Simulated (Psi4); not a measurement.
# HNO2 (SMILES O=NO) at MP2/pcseg-2 (density fitting, density fitting for correlation, sweep point 3)

Wanted: a geometry optimisation of HNO2. The job is set up through a Python script.

The results are computed with Psi4 1.11.

**Experimental background.**

Nitrous acid has planar trans and cis conformers, which need separate calculations. For the ideal gas at 0 K, a reference work gives formation enthalpies from the elements of $-17.37 \pm 0.32$ kcal/mol (trans) and $-16.85 \pm 0.32$ kcal/mol (cis) [1]. Another compilation gives $-78.66$ and $-76.57$ kJ/mol, respectively, for the gas [2]; these fit room temperature rather than 0 K, since the thermal shift makes the formation enthalpy more negative by roughly 6 kJ/mol. Both place trans lower, by $0.52$ kcal/mol [1] and $2.09$ kJ/mol [2]. Zero-point energy makes the 0 K formation enthalpies less negative than static reaction energies, by roughly 5 kcal/mol. The total dipole moment of the gas-phase cis conformer is compiled as $1.423$ D [4].

Infrared spectra were taken at 11 K in solid argon, on material sublimed from electron-irradiated ice and redeposited with the argon; both conformers were identified by comparison with literature band positions [3]. The trans lines include the O–H stretch at $3568.4$ cm$^{-1}$, the N=O stretch at $1688.1$ cm$^{-1}$ and, as the lower member of a close pair, the N–O–H bend at $1263.8$ cm$^{-1}$ [3]. For cis, the N=O stretch lies at $1632.8$ cm$^{-1}$ and the N–O stretch at $850.2$ cm$^{-1}$ [3]. These are anharmonic fundamentals of a molecule held in a matrix. A harmonic calculation should place the O–H stretch higher, by roughly 200 cm$^{-1}$, mostly through anharmonicity, with a smaller contribution from the lowering of this mode by argon.

Sources

[1] a printed reference work, on enthalpies of formation of small gas molecules
[2] a printed reference work, on thermochemical data and chemical exergy of inorganic compounds
[3] "VIZSLA -- Versatile Ice Zigzag Sublimation Setup for Laboratory Astrochemistry" (2021, arXiv:2107.00445)
[4] a printed reference work, on electric dipole moments of small molecules

This is context; the session makes no direct comparison.

### 1 The structure to begin with

HNO2: 4 atoms, total charge 0, spin state singlet. SMILES: `O=NO`. The shape is that of a PBE0-D4/def2-TZVP optimisation. The run starts from this shape.

Bond lengths: O1–N2 1.162 Å, N2–O3 1.397 Å, O3–H4 0.967 Å. Angles: O1–N2–O3 111.2°, N2–O3–H4 102.9°.

### 2 A geometry optimisation at MP2/pcseg-2 (density fitting, density fitting for correlation, sweep point 3)

run.py

```python
import psi4

psi4.set_memory('1600 MB')
psi4.set_num_threads(1)
psi4.core.set_output_file('run.log', False)

mol = psi4.geometry("""
0 1
O      0.413650     0.047230     1.437260
N      0.320150    -0.419400     0.377370
O     -0.362650     0.434660    -0.492650
H     -0.371140    -0.062490    -1.321980
units angstrom
symmetry c1
""")

psi4.set_options({
    'basis': 'pcseg-2',
    'puream': True,
    'scf_type': 'df',
    'num_frozen_docc': 3,
    'g_convergence': 'gau_tight',
    'geom_maxiter': 50,
})

result, w = psi4.optimize('mp2', molecule=mol, return_wfn=True)
print(f'total energy {result:.8f} hartree = {result * 27.211386:.5f} eV')
print(mol.to_string(dtype='xyz', units='Angstrom'))
```

Started as:

```console
python run.py
```

run.log:

```text
[...]
  Running in c1 symmetry.
[...]
  Nuclear repulsion =   70.553867106049779
[...]
  Multiplicity = 1
[...]
  Nalpha       = 12
  Nbeta        = 12
[...]
    Number of basis functions: 104
[...]
   @DF-RHF iter   1:  -204.63047889273079   -6.74252e-01   4.65283e-03 ADIIS/DIIS
[...]
   @DF-RHF iter  12:  -204.71850730693302    5.68434e-14   8.01616e-11 DIIS
[...]
    Orbital Energies [Eh]
    ---------------------
    Doubly Occupied:
       1A    -20.654456     2A    -20.633793     3A    -15.793478
       4A     -1.601151     5A     -1.404122     6A     -0.947934
       7A     -0.785628     8A     -0.729992     9A     -0.682281
      10A     -0.625409    11A     -0.528676    12A     -0.461913
[...]
  @DF-RHF Final Energy:  -204.71850730693302
   => Energetics <=
    Nuclear Repulsion Energy =             69.6109329079828143
    One-Electron Energy =                -418.9612122510249037
    Two-Electron Energy =                 144.6317720361090551
    Total Energy =                       -204.7185073069330201
[...]
 Multipole Moments:
 ------------------------------------------------------------------------------------
     Multipole            Electronic (a.u.)      Nuclear  (a.u.)        Total (a.u.)
 ------------------------------------------------------------------------------------
 L = 1.  Multiply by 2.5417464519 to convert [e a0] to [Debye]
 Dipole X            :          0.4030204           -0.4464732           -0.0434528
 Dipole Y            :         -0.3317715           -0.0946693           -0.4264408
 Dipole Z            :          0.7911585           -1.6218352           -0.8306767
 Magnitude           :                                                    0.9347533
[...]
  -Total Gradient:
     Atom            X                  Y                   Z
    ------   -----------------  -----------------  -----------------
       1       -0.000000361313     0.000000353797     0.000000547455
       2       -0.000001014227     0.000001449074    -0.000002324221
       3        0.000001881449    -0.000001852402     0.000002009366
       4       -0.000000505909     0.000000049531    -0.000000232598
[...]
    Final optimized geometry and variables:
    Molecular point group: c1
    Full point group: C1
    Geometry (in Angstrom), charge = 0, multiplicity = 1:
    O            0.313270262392     0.008526557689     1.044634259161
    N            0.219724530226    -0.466481306569    -0.029253975649
    O           -0.475719634842     0.406451994056    -0.909967464705
    H           -0.474740157961    -0.104556091760    -1.730794768617
[...]
```

Standard output:

```text
Some dependencies such as QCElemental have not yet finished migration to pydantic v2. If issues are encountered please downgrade pydantic or upgrade QCElemental as appropriate
	Energy has increased in a minimization.
	Energy ratio indicates iffy step.
	Intrafrag trust radius decreased to   0.25.
	Previous geometry is closer to target in internal coordinates, so using that one.

	Best geometry has RMS(Delta(q)) = 4.41e-14

	Unable to completely converge to displaced geometry.
	RMS(dx):  3.542e-07 	Max(dx):  5.702e-07 	RMS(dq):  5.217e-07
Optimizer: Optimization complete!
total energy -205.38927224 hartree = -5588.92677 eV
4
0 1 HNO2
O                     0.313270262392     0.008526557689     1.044634259161
N                     0.219724530226    -0.466481306569    -0.029253975649
O                    -0.475719634842     0.406451994056    -0.909967464705
H                    -0.474740157961    -0.104556091760    -1.730794768617
```

Wall time 25 s (1 thread of Intel Xeon at 2.70GHz, shared host); peak memory 0.27 GiB.

Steps, from the record of the run:

| step | energy from the first frame kept (eV) | largest force (eV/Å) |
| --- | --- | --- |
| 0 | 0.0000 | 1.6499 |
| 1 | -0.0196 | 0.4371 |
| 2 | -0.0205 | 0.2017 |
| 3 | -0.0213 | 0.0677 |
| 4 | -0.0113 | 0.1865 |
| 5 | -0.0214 | 0.0495 |
| 6 | -0.0214 | 0.0363 |
| 7 | -0.0214 | 0.0105 |
| 8 | -0.0214 | 0.0002 |

After the run. Bond lengths: O1–N2 1.178 Å, N2–O3 1.422 Å, O3–H4 0.967 Å. Angles: O1–N2–O3 110.9°, N2–O3–H4 101.6°.

### 3 Outcome

At MP2/pcseg-2 (density fitting, density fitting for correlation, sweep point 3), 3 core orbitals frozen:

| quantity | value |
| --- | --- |
| total energy at the end | -205.38927 Eh |
| correlation energy (3 core orbitals frozen) | -670.8 mEh |

At the final geometry: Bond lengths: O1–N2 1.178 Å, N2–O3 1.422 Å, O3–H4 0.967 Å. Angles: O1–N2–O3 110.9°, N2–O3–H4 101.6°. The optimisation took 9 steps and changed the energy by -0.021 eV.
